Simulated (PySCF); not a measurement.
# C₄H₄S: magnetic properties

Aim: compute the magnetic properties of C₄H₄S (`c1ccsc1`).

Programs: PySCF 2.14.0, with routines of our own; each step states its level. All values are computed. Atoms count from 0.

**Experimental background.**

The geometry comes from microwave spectroscopy as a substitution structure, compiled in a reference work: C–S $1.714$ Å, C2–C3 $1.370$ Å, C3–C4 $1.423$ Å and a C–S–C angle of $92.2^\circ$ [6]. Here sulfur is atom 1, so C2 is bonded to it. A substitution structure is not an equilibrium geometry, and differences of a few thousandths of an ångström are not significant.

The core-level work instead labels the carbon next to sulfur C1 and the outer one C2. Gas-phase photoemission at room temperature, calibrated to $\mathrm{CO_2}$, gives fitted adiabatic C 1s ionisation energies of $290.60$ eV for C1 and $290.35$ eV for C2 [1]. The source finds the higher C1 value consistent with the electronegativity of sulfur [1]. The $0.25$ eV splitting exceeds the resolution of about $0.1$ eV and is a good test of a core-hole calculation.

In C K-edge absorption of the vapour, measured by total ion yield, features at $285.15$ and $285.30$ eV are attributed to transitions from C1 and C2 1s to the lowest $\pi^*$ orbital [1]. This rests on the hypothesis that vibrations, neglected in the accompanying simulation, shape the band [1]. The C1 transition thus lies lower, although its ionisation energy is higher. Two further adiabatic peaks, at $286.68$ and $286.79$ eV, are assigned to C1 1s $\to\sigma^*$(S–C) and C2 1s $\to 2\pi^*$ [1]. The band positions are firmer ground for comparison than the site assignments.

For the first ionisation energy, reference works give $8.860 \pm 0.005$ eV [2] and $8.87$ eV [3], adequate for a check to a few hundredths of an electronvolt.

The compiled gas-phase enthalpy of formation is $115.73$ kJ/mol [4]. If it is converted to an atomisation energy, zero-point motion is decisive: a static calculation overestimates the binding by roughly $1.8$ eV.

The compiled dipole moment, $0.52$ D [7], is close to the usual value of roughly $0.55$ D. The mean polarisability of $9.00 \times 10^{-24}$ cm³ [7] is low against the usual value of roughly $9.7 \times 10^{-24}$ cm³ and is a doubtful benchmark.

Compiled proton couplings, probably measured in solution rather than in the gas, are $J_{23} = 5.2$, $J_{34} = 3.6$, $J_{25} = 2.7$ and $J_{24} = 1.3$ Hz [5]; they test the ordering better than the exact magnitudes.

Sources

[1] "Study of the electronic structure of short chain oligothiophenes" (2023, arXiv:2307.11715)
[2] a printed reference work, on ionization potentials of molecular species
[3] a printed reference work, on ionisation energies and formation enthalpies of molecules
[4] a printed reference work, on thermodynamic data of sulfur compounds
[5] a printed reference work, on proton NMR spin systems and coupling constants
[6] a printed reference work, on microwave structures of aromatic five-membered ring molecules
[7] a printed reference work, on dielectric and polar properties of organic molecules

This is context; the session makes no direct comparison.

## 1. The system as given

9 atoms, charge 0, multiplicity 1; geometry from: GFN2-xTB.

## 2. Optimising the geometry at PBE0-D3(BJ)/def2-SVP

What the job is given:

```
{"job": {"xc": "PBE0", "basis": "def2-SVP", "d3": "d3bj", "grid": 1, "kind": "geom"}, "charge": 0, "multiplicity": 1}
C     -0.745235    -0.654585    -0.012927
C      0.666940    -0.736630    -0.013657
C      1.257446     0.483923     0.004609
S      0.103597     1.758559     0.022667
C     -1.189894     0.626234     0.006180
H     -1.393330    -1.512461    -0.025164
H      1.211869    -1.663455    -0.027296
H      2.302529     0.721648     0.009087
H     -2.200360     0.982761     0.011321
```

Started as:

```
$ OMP_NUM_THREADS=1 python excited_run.py task.json out
```

One launch serves the whole session: the jobs run in the order shown.

The log of the run:

```text
step   0  E = -552.45381594  max force = 0.013104
step   1  E = -552.45515716  max force = 0.001383
step   2  E = -552.45516073  max force = 0.000984
step   3  E = -552.45516568  max force = 0.000872
step   4  E = -552.45516742  max force = 0.000203
optimisation converged
```

Run time: 21 s. Hardware: 1 thread of Intel Xeon Platinum 8259CL at 2.50GHz, shared host; peak memory 0.46 GiB.

The steps of the relaxation:

| step | energy from step 0 (eV) | largest force component (eV/Å) |
| --- | --- | --- |
| 0 | 0.0000 | 0.6738 |
| 1 | -0.0365 | 0.0711 |
| 2 | -0.0366 | 0.0506 |
| 3 | -0.0367 | 0.0448 |
| 4 | -0.0368 | 0.0104 |

Distances of close pairs at the start and the end, largest changes first:

| bond | before (Å) | after (Å) | change (Å) |
| --- | --- | --- | --- |
| C4–H8 | 1.072 | 1.089 | +0.018 |
| C2–H7 | 1.072 | 1.089 | +0.017 |
| C1–H6 | 1.075 | 1.091 | +0.016 |
| C0–H5 | 1.075 | 1.091 | +0.016 |
| C1–C2 | 1.356 | 1.370 | +0.014 |
| C0–C4 | 1.356 | 1.370 | +0.014 |
| C0–C1 | 1.415 | 1.424 | +0.010 |
| C2–S3 | 1.719 | 1.717 | -0.003 |

The final coordinates are the input of the step that follows.

| at the end point | value |
| --- | --- |
| point group (found at 0.08 Å tolerance) | C2v |
| rotational constants (GHz, main isotopes) | 8.044, 5.410, 3.235 |
| dipole moment (D) | 0.46 |

## 3. Magnetic properties: GIAO B3LYP/def2-SVP

What the job is given:

```
{"job": {"kind": "mag", "xc": "B3LYP", "basis": "def2-SVP"}, "charge": 0, "multiplicity": 1}
C     -0.761917    -0.665961    -0.025540
C      0.660623    -0.735753    -0.025632
C      1.244325     0.503981    -0.008841
S      0.068876     1.754919     0.006646
C     -1.222673     0.624346    -0.008877
H     -1.419003    -1.536582    -0.037486
H      1.229390    -1.666490    -0.037674
H      2.305722     0.748378    -0.004999
H     -2.255015     0.971560    -0.004862
```

With the program's defaults for keys left out, this is: GIAO B3LYP/def2-SVP magnetisability, rotational g tensor and spin-rotation constants, non-relativistic, gas phase.

The log of the run:

```text
coarse grid: 8448 points
cycle   1  E = -552.6883065369  dE =  7.552e-01  |g| = 3.212e-01  |ddm| = 3.477e+00
cycle   2  E = -552.6538913576  dE =  3.442e-02  |g| = 4.698e-01  |ddm| = 8.952e-01
cycle   3  E = -552.7166284154  dE = -6.274e-02  |g| = 7.513e-02  |ddm| = 6.419e-01
cycle   4  E = -552.7182430823  dE = -1.615e-03  |g| = 2.726e-02  |ddm| = 1.400e-01
cycle   5  E = -552.7184229723  dE = -1.799e-04  |g| = 8.743e-03  |ddm| = 3.234e-02
cycle   6  E = -552.7184430938  dE = -2.012e-05  |g| = 1.999e-03  |ddm| = 1.277e-02
cycle   7  E = -552.7184441109  dE = -1.017e-06  |g| = 1.088e-04  |ddm| = 2.400e-03
final grid: 78072 points
cycle   8  E = -552.7857772453  dE = -1.718e-05  |g| = 3.793e-03  |ddm| = 2.017e-02
cycle   9  E = -552.7857731464  dE =  4.099e-06  |g| = 5.370e-03  |ddm| = 9.179e-03
cycle  10  E = -552.7857810925  dE = -7.946e-06  |g| = 7.102e-04  |ddm| = 6.446e-03
cycle  11  E = -552.7857812556  dE = -1.631e-07  |g| = 1.944e-04  |ddm| = 1.311e-03
cycle  12  E = -552.7857812644  dE = -8.852e-09  |g| = 6.459e-05  |ddm| = 2.289e-04
cycle  13  E = -552.7857812655  dE = -1.032e-09  |g| = 1.388e-05  |ddm| = 7.553e-05
cycle  14  E = -552.7857812655  dE = -4.297e-11  |g| = 5.735e-06  |ddm| = 2.053e-05
converged SCF energy = -552.7857812655

Magnetisability tensor (1e-30 J/T^2)
     -686.17       -0.65        0.51
       -0.65     -696.27       10.92
        0.51       10.92    -1528.19
isotropic -970.21   principal values   -1528.34   -696.16   -686.13
isotropic susceptibility -58.427 1e-6 cm^3/mol

Inertial axes            a          b          c
rot. const./GHz      8.0444     5.4096     3.2345
chi total           -41.924    -41.320    -92.038
chi diamagnetic    -225.728   -284.841   -440.579
chi paramagnetic    183.804    243.522    348.541
quadrupole/D A        1.003      5.330     -6.333
g nuclear            0.6145     0.5570     0.5801
g electronic        -0.6946    -0.6189    -0.5296
g total             -0.0801    -0.0619     0.0505

Spin-rotation constants (kHz, H = +C I.J)
atom  isotope        aa         bb         cc
  5     1H        0.258     -0.157     -0.324
  6     1H        0.260     -0.159     -0.324
  7     1H       -0.695      0.488     -0.345
  8     1H       -0.694      0.487     -0.345
  0    13C*       2.914      2.061      0.419
  2    13C*       2.518      2.395      0.452
  3    33S*       3.153      1.814      0.870
* in the singly substituted isotopologue
```

Run time: 16 s. Hardware: 1 thread of Intel Xeon Platinum 8259CL at 2.50GHz, shared host; peak memory 0.48 GiB.

In short:

| quantity | value |
| --- | --- |
| magnetisability | -970·10⁻³⁰ J/T² |
| molar susceptibility | -58.4·10⁻⁶ cm³/mol |
| rotational g (a, b, c) | -0.0801, -0.0619, 0.0505 |

Orbitals, density, ELF and potential are computed afterwards from the orbital file.

Frontier orbitals at B3LYP/def2-SVP, with the share of their density that lies nearest to each atom:

| orbital | energy (eV) | lies on |
| --- | --- | --- |
| HOMO | -6.55 | C2, C4 about 31 % each; C0, C1 about 12 % each |
| LUMO | -0.40 | C2, C4 about 23 % each; S3 21 %; C0, C1 about 10 % each |

ELF in a plane through or near 9 of the atoms.

Values, 10 rows by 14 columns:
```
0.00 0.00 0.00 0.00 0.00 0.00 0.00 0.00 0.00 0.00 0.00 0.00 0.00 0.00
0.00 0.00 0.00 0.00 0.00 0.12 0.53 0.62 0.29 0.01 0.00 0.00 0.00 0.00
0.00 0.00 0.00 0.01 0.01 0.30 0.86 0.78 0.65 0.04 0.01 0.00 0.00 0.00
0.00 0.00 0.40 0.96 0.68 0.43 0.17 0.56 0.70 0.38 0.94 0.88 0.01 0.00
0.00 0.00 0.81 1.00 0.99 0.42 0.70 0.45 0.32 0.69 1.00 0.98 0.04 0.00
0.00 0.00 0.01 0.10 0.19 0.81 0.39 0.62 0.64 0.48 0.12 0.04 0.00 0.00
0.00 0.00 0.00 0.03 0.81 0.96 0.45 0.72 0.78 0.94 0.18 0.00 0.00 0.00
0.00 0.00 0.00 0.23 0.99 1.00 0.49 0.09 0.98 1.00 0.80 0.00 0.00 0.00
0.00 0.00 0.00 0.00 0.08 0.22 0.01 0.00 0.12 0.21 0.01 0.00 0.00 0.00
0.00 0.00 0.00 0.00 0.00 0.00 0.00 0.00 0.00 0.00 0.00 0.00 0.00 0.00
```
The map spans 9.8 Å across and 8.7 Å up, centred on the molecule. Atoms in the plane (x, y in Å): C0 (0.7, -0.7), C1 (-0.7, -0.7), C2 (-1.2, 0.6), S3 (0.0, 1.8), C4 (1.2, 0.6), H5 (1.3, -1.6), H6 (-1.3, -1.6), H7 (-2.3, 0.9), H8 (2.3, 0.9).

On the surface of density 0.002 e/bohr³ the electrostatic potential runs, from the 1st to the 99th percentile, from -0.66 V near C0 to 0.97 V near H7.

## 4. Magnetic properties: GIAO B3LYP/aug-cc-pVDZ

Settings changed since step 3:

```diff
@@ -1,2 +1,2 @@
-{"job": {"kind": "mag", "xc": "B3LYP", "basis": "def2-SVP"}, "charge": 0, "multiplicity": 1}
+{"job": {"kind": "mag", "xc": "B3LYP", "basis": "aug-cc-pVDZ"}, "charge": 0, "multiplicity": 1}
 C     -0.761917    -0.665961    -0.025540
```

With the program's defaults for keys left out, this is: GIAO B3LYP/aug-cc-pVDZ magnetisability, rotational g tensor and spin-rotation constants, non-relativistic, gas phase.

The log of the run:

```text
coarse grid: 8448 points
cycle   1  E = -552.9954961735  dE =  8.254e-01  |g| = 3.408e-01  |ddm| = 1.021e+01
cycle   2  E = -552.9490487844  dE =  4.645e-02  |g| = 5.239e-01  |ddm| = 2.663e+00
cycle   3  E = -553.0272102134  dE = -7.816e-02  |g| = 7.406e-02  |ddm| = 1.291e+00
cycle   4  E = -553.0287798408  dE = -1.570e-03  |g| = 3.050e-02  |ddm| = 2.292e-01
cycle   5  E = -553.0290216492  dE = -2.418e-04  |g| = 8.794e-03  |ddm| = 8.985e-02
cycle   6  E = -553.0290413681  dE = -1.972e-05  |g| = 2.468e-03  |ddm| = 2.637e-02
cycle   7  E = -553.0290429440  dE = -1.576e-06  |g| = 1.645e-04  |ddm| = 7.318e-03
final grid: 78072 points
cycle   8  E = -553.0432063686  dE = -1.547e-05  |g| = 4.213e-03  |ddm| = 2.182e-01
cycle   9  E = -553.0432008589  dE =  5.510e-06  |g| = 6.111e-03  |ddm| = 3.198e-02
cycle  10  E = -553.0432111348  dE = -1.028e-05  |g| = 7.828e-04  |ddm| = 1.696e-02
cycle  11  E = -553.0432113299  dE = -1.951e-07  |g| = 2.597e-04  |ddm| = 2.245e-03
cycle  12  E = -553.0432113474  dE = -1.753e-08  |g| = 6.635e-05  |ddm| = 6.761e-04
cycle  13  E = -553.0432113485  dE = -1.049e-09  |g| = 1.979e-05  |ddm| = 2.145e-04
cycle  14  E = -553.0432113486  dE = -9.902e-11  |g| = 5.017e-06  |ddm| = 6.056e-05
converged SCF energy = -553.0432113486

Magnetisability tensor (1e-30 J/T^2)
     -673.45       -0.41        0.54
       -0.41     -678.44       11.50
        0.54       11.50    -1554.83
isotropic -968.91   principal values   -1554.99   -678.32   -673.41
isotropic susceptibility -58.349 1e-6 cm^3/mol

Inertial axes            a          b          c
rot. const./GHz      8.0444     5.4096     3.2345
chi total           -40.849    -40.554    -93.643
chi diamagnetic    -226.733   -286.150   -441.251
chi paramagnetic    185.883    245.596    347.607
quadrupole/D A        1.020      5.863     -6.882
g nuclear            0.6145     0.5570     0.5801
g electronic        -0.7025    -0.6242    -0.5282
g total             -0.0880    -0.0672     0.0519

Spin-rotation constants (kHz, H = +C I.J)
atom  isotope        aa         bb         cc
  5     1H        0.295     -0.149     -0.327
  6     1H        0.298     -0.150     -0.327
  7     1H       -0.689      0.526     -0.340
  8     1H       -0.687      0.525     -0.340
  0    13C*       2.940      2.053      0.414
  2    13C*       2.511      2.418      0.447
  3    33S*       3.188      1.845      0.888
* in the singly substituted isotopologue
```

Run time: 26 s. Hardware: 1 thread of Intel Xeon Platinum 8259CL at 2.50GHz, shared host; peak memory 0.69 GiB.

From this job:

| quantity | value |
| --- | --- |
| magnetisability | -969·10⁻³⁰ J/T² |
| molar susceptibility | -58.3·10⁻⁶ cm³/mol |
| rotational g (a, b, c) | -0.0880, -0.0672, 0.0519 |

## 5. The levels compared

| level | ξ (10⁻³⁰ J/T²) | g(a) | g(b) | gap (eV) | functions | time |
| --- | --- | --- | --- | --- | --- | --- |
| GIAO B3LYP/def2-SVP | -970 | -0.0801 | -0.0619 | 6.16 | 94 | 16 s |
| GIAO B3LYP/aug-cc-pVDZ | -969 | -0.0880 | -0.0672 | 5.99 | 155 | 26 s |

## 6. Summary of results

| quantity | value |
| --- | --- |
| point group | C2v |
| rotational constants (main isotopes) | 8.04, 5.41, 3.23 GHz |
| magnetisability (step 3, GIAO B3LYP/def2-SVP) | -970·10⁻³⁰ J/T² |
| molar susceptibility (step 3, GIAO B3LYP/def2-SVP) | -58.4·10⁻⁶ cm³/mol |
| rotational g (a, b, c) (step 3, GIAO B3LYP/def2-SVP) | -0.0801, -0.0619, 0.0505 |
| surface potential, 1st and 99th percentile | -0.66 V and 0.97 V |
| magnetisability over the levels | -970 to -969·10⁻³⁰ J/T² |

What this shows: Over 4 steps the energy fell by 0.037 eV; of the close pairs, C4–H8 changed most, 1.072 to 1.089 Å. By nearest atom (B3LYP/def2-SVP), the HOMO sits on C2, C4 about 31 % each; C0, C1 about 12 % each and the LUMO on C2, C4 about 23 % each; S3 21 %. The magnetisability spreads by 0.1 % over 2 levels, from GIAO B3LYP/def2-SVP (16 s) to GIAO B3LYP/aug-cc-pVDZ (26 s); the runs took 16 s to 26 s. Two levels can agree by chance, so this spread shows no convergence. Vibrational averaging and real surroundings are missing from these values.
